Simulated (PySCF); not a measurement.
# HBr (hydrogen bromide): HF/3-21G

What is the vertical ionisation energy of HBr (hydrogen bromide) at HF/3-21G? Input form: a Python script.

The results are computed with PySCF 2.14.0.

4 further runs of the same task are left out: 4 set aside as unsound or not needed. Runs told in other sessions of the task aren't counted.

**What is known from experiment.**

Compiled equilibrium bond lengths of gaseous HBr are 0.1414 nm from spectroscopy [12] and 1.4145 Å from microwave spectroscopy [14]; a bond length of 1.41 Å is also tabulated [13]. Rotational constants were obtained from infrared line positions of the gas in an absorption cell, with a grating spectrometer that fully separated the lines of the two bromine isotopes [8]. For H⁷⁹Br, B₀ is 8.3516 ± 0.0001 cm⁻¹ and B₁ is 8.1190 ± 0.0001 cm⁻¹; for H⁸¹Br they are 8.3490 ± 0.0002 and 8.1165 ± 0.0002 cm⁻¹ [8]. The derived equilibrium constant of H⁷⁹Br, Bₑ = 8.4678 ± 0.0001 cm⁻¹ [8], is the one that corresponds to a calculated minimum-energy geometry. A compiled B of 8.46 cm⁻¹ [7] lies close to this equilibrium constant and well above B₀. The same infrared study places the fundamental of H⁷⁹Br at 2558.939 ± 0.001 cm⁻¹, and the first overtone at 5027.378 cm⁻¹ for H⁷⁹Br and 5026.636 cm⁻¹ for H⁸¹Br [8]. It also quotes a third overtone of H⁷⁹Br at 9694.495 cm⁻¹ from earlier photographic work [8]. Anharmonic analysis of the band centres gives a harmonic frequency ωₑ of 2649.855 cm⁻¹ for H⁷⁹Br [8]. Anharmonicity thus lowers the fundamental by about 91 cm⁻¹, and a harmonic calculation belongs beside ωₑ. Of the compiled stretching frequencies, 2558 cm⁻¹ for the vapour [18] matches the fundamental and 2650 cm⁻¹ [12] the harmonic value.

The compiled dissociation energies are 87.5 kcal/mol at 298 K [1], 87 kcal/mol [3] and 362 kJ/mol [2], which agree to within about 4 kJ/mol. A static well depth computed without spin-orbit coupling lies higher than the dissociation energy at absolute zero for two reasons: the zero-point energy of the molecule takes away about 16 kJ/mol, and the spin-orbit stabilisation of the free bromine atom about 15 kJ/mol more. At 298 K, thermal enthalpy restores about 4 kJ/mol. The enthalpy of formation of the gas from the elements is compiled as −36.2 kJ/mol [4, 5] and as −8.66 kcal/mol [6], the same value in different units; at 298 K the reference state of bromine is the liquid, so a calculation that starts from gaseous Br₂ must also include its vaporisation. The permanent dipole moment is compiled as 2.74 × 10⁻³⁰ C m [9], 0.82 D [10] and 0.827 D [11], which agree to about one per cent. Mean polarisability volumes are 3.49 Å³ from molar refraction [16], 3.58 × 10⁻²⁴ cm³ in an older compilation [15] and 3.61 × 10⁻²⁴ cm³ [17]; 1 Å³ equals 10⁻²⁴ cm³, so these values span 0.12 Å³. For the deuterated molecule DBr, the magnitude of the ⁷⁹Br nuclear quadrupole coupling is compiled as 533 MHz [19]. Comparison with a computed electric field gradient also requires the quadrupole moment of the ⁷⁹Br nucleus.

Sources

[1] a printed reference work, on bond dissociation energies of gaseous molecules
[2] a printed reference work, on chemical bonds, bond energies and intermolecular forces
[3] a printed reference work, on electronegativity, bond polarity and oxidation numbers
[4] a printed reference work, on thermochemical and physical properties of inorganic compounds
[5] a printed reference work, on standard thermodynamic data of elements and compounds
[6] a printed reference work, on heats and free energies of formation of compounds
[7] a printed reference work, on rotational energy levels and spectroscopy of linear molecules
[8] "Infrared Spectrum of Hydrobromic Aid" (1960, doi:10.6028/jres.064A.039)
[9] a printed reference work, on preparation and properties of halogens and hydrogen halides
[10] a printed reference work, on bond lengths and dipole moments of small molecules
[11] a printed reference work, on permittivity and dipole moments of gases
[12] a printed reference work, on molecular spectroscopy data for small molecules
[13] a printed reference work, on bond energies and bond lengths of simple molecules
[14] a printed reference work, on bond lengths and angles of gas-phase inorganic molecules
[15] a printed reference work, on heats of formation and intermolecular forces of molecules
[16] a printed reference work, on dipole moments and polarizabilities of small molecules
[17] a printed reference work, on molecular dipole moments, polarizabilities and electron affinities
[18] a printed reference work, on XH stretching frequencies of simple hydrides
[19] a printed reference work, on nuclear quadrupole coupling in diatomic halides

The runs below aren't set against these values.

### Step 1. The structure to begin with

HBr: 2 atoms, total charge 0, spin state singlet. As SMILES, `Br`. Geometry: relaxed at GFN2-xTB.

Bond lengths: Br1–H2 1.401 Å.

### Step 2. A single-point energy at HF/3-21G

File run.py:

```python
from pyscf import gto, scf

molecule = gto.Mole()
molecule.atom = [
    ('Br', (-0.594900, 0.214950, -0.300840)),
    ('H', (0.594900, -0.214950, 0.300840)),
]
molecule.spin = 0
molecule.max_memory = 1860
molecule.basis = '3-21g'
molecule.verbose = 4
molecule.build()

calc0 = scf.RHF(molecule)
calc0.conv_tol = 1e-10
calc0.kernel()
if not calc0.converged:
    calc0 = calc0.newton().run(calc0.mo_coeff, calc0.mo_occ)

energy = calc0.e_tot
print('Final energy', energy)
```

Run with:

```
$ OMP_NUM_THREADS=1 python run.py
```

Standard output:

```text
PySCF version 2.14.0

[INPUT] num. atoms = 2
[INPUT] num. electrons = 36
[INPUT] charge = 0
[INPUT] spin (= nelec alpha-beta = 2S) = 0
[INPUT] symmetry False subgroup None
[INPUT] Mole.unit = angstrom
[INPUT] Symbol           X                Y                Z      unit          X                Y                Z       unit  Magmom
[INPUT]  1 Br    -0.594900000000   0.214950000000  -0.300840000000 AA   -1.124198071504   0.406196630475  -0.568505207314 Bohr   0.0
[INPUT]  2 H      0.594900000000  -0.214950000000   0.300840000000 AA    1.124198071504  -0.406196630475   0.568505207314 Bohr   0.0

nuclear repulsion = 13.2211464727622
number of shells = 12
number of NR pGTOs = 57
number of NR cGTOs = 24
basis = 3-21g
ecp = {}

******** <class 'pyscf.scf.hf.RHF'> ********
method = RHF
initial guess = minao
damping factor = 0
level_shift factor = 0
DIIS = <class 'pyscf.scf.diis.CDIIS'>
diis_start_cycle = 1
diis_space = 8
diis_damp = 0
SCF conv_tol = 1e-10
SCF conv_tol_grad = None
SCF max_cycles = 50
direct_scf = True
direct_scf_tol = 1e-13
Set gradient conv threshold to 1e-05
Initial guess from minao.
init E= -2557.7810539642
  HOMO = -0.42661925174073  LUMO = 0.0837611833325935  gap/eV = 13.88816
cycle= 1 E= -2560.59382730927  delta_E= -2.81  |g|= 0.227  |ddm|= 1.02
  HOMO = -0.392745155264411  LUMO = 0.148618310386711  gap/eV = 14.73125
cycle= 2 E= -2560.61445683751  delta_E= -0.0206  |g|= 0.0438  |ddm|= 0.454
  HOMO = -0.423717891112652  LUMO = 0.15577653021257  gap/eV = 15.76885
cycle= 3 E= -2560.61504286777  delta_E= -0.000586  |g|= 0.00653  |ddm|= 0.075
  HOMO = -0.421918921960728  LUMO = 0.161002537763  gap/eV = 15.86210
cycle= 4 E= -2560.61506866341  delta_E= -2.58e-05  |g|= 0.0013  |ddm|= 0.017
  HOMO = -0.422269273446702  LUMO = 0.16098092521457  gap/eV = 15.87105
cycle= 5 E= -2560.61506959696  delta_E= -9.34e-07  |g|= 9.87e-05  |ddm|= 0.00319
  HOMO = -0.422293231734222  LUMO = 0.160997528814372  gap/eV = 15.87215
cycle= 6 E= -2560.61506960189  delta_E= -4.93e-09  |g|= 8.62e-06  |ddm|= 0.00024
  HOMO = -0.422291452392911  LUMO = 0.160995993719057  gap/eV = 15.87206
cycle= 7 E= -2560.61506960192  delta_E= -3.41e-11  |g|= 4.47e-07  |ddm|= 2.78e-05
  HOMO = -0.422291452677305  LUMO = 0.160996186396989  gap/eV = 15.87207
Extra cycle  E= -2560.61506960191  delta_E= 5.46e-12  |g|= 8.38e-08  |ddm|= 7.93e-07
converged SCF energy = -2560.61506960191
Final energy -2560.6150696019145
```

Wall time 0.3 s (1 thread of AMD EPYC 9R45 (Zen 5), shared host); peak memory 0.1 GiB.

### Step 3. The doublet cation

File input.py:

```python
from pyscf import gto

system = gto.Mole()
system.atom = '''
Br    -1.124198     0.406197    -0.568505
H      1.124198    -0.406197     0.568505
'''
system.spin = 1
system.charge = 1
system.unit = 'bohr'
system.basis = '3-21g'
system.verbose = 3
system.max_memory = 1860
system.build()

mf = system.UHF()
mf.conv_tol = 1e-10
mf.kernel()
if not mf.converged:
    mf = mf.newton().run(mf.mo_coeff, mf.mo_occ)

energy = mf.e_tot
print('E = %.10f Eh' % energy)
```

Run with:

```
$ OMP_NUM_THREADS=1 python input.py
```

Standard output:

```text
converged SCF energy = -2560.22242884123  <S^2> = 0.7527424  2S+1 = 2.0027405
E = -2560.2224288412 Eh
```

It took 0.36 s on 1 thread of AMD EPYC 9R45 (Zen 5), shared host; peak memory 0.12 GiB.

### Step 4. Summary of results

At HF/3-21G:

| quantity | value |
| --- | --- |
| singlet HBr: total energy | -2560.61507 Eh |
| singlet HBr: dipole moment | 1.32 D |
| singlet HBr: HOMO energy | -11.49 eV |
| singlet HBr: LUMO energy | 4.38 eV |
| singlet HBr: HOMO–LUMO gap | 15.87 eV |
| doublet cation: total energy | -2560.22243 Eh |
| doublet cation: HOMO energy (highest over α and β) | -20.56 eV |
| doublet cation: LUMO energy (lowest over α and β) | -9.93 eV |
| doublet cation: ⟨S²⟩ | 0.753 |
| vertical ionisation energy (to the doublet cation) | 10.684 eV |

In words: The vertical ionisation energy comes to 10.68 eV (1031 kJ/mol). The negative HOMO energy of the first species, 11.49 eV, lies 0.81 eV above that difference.
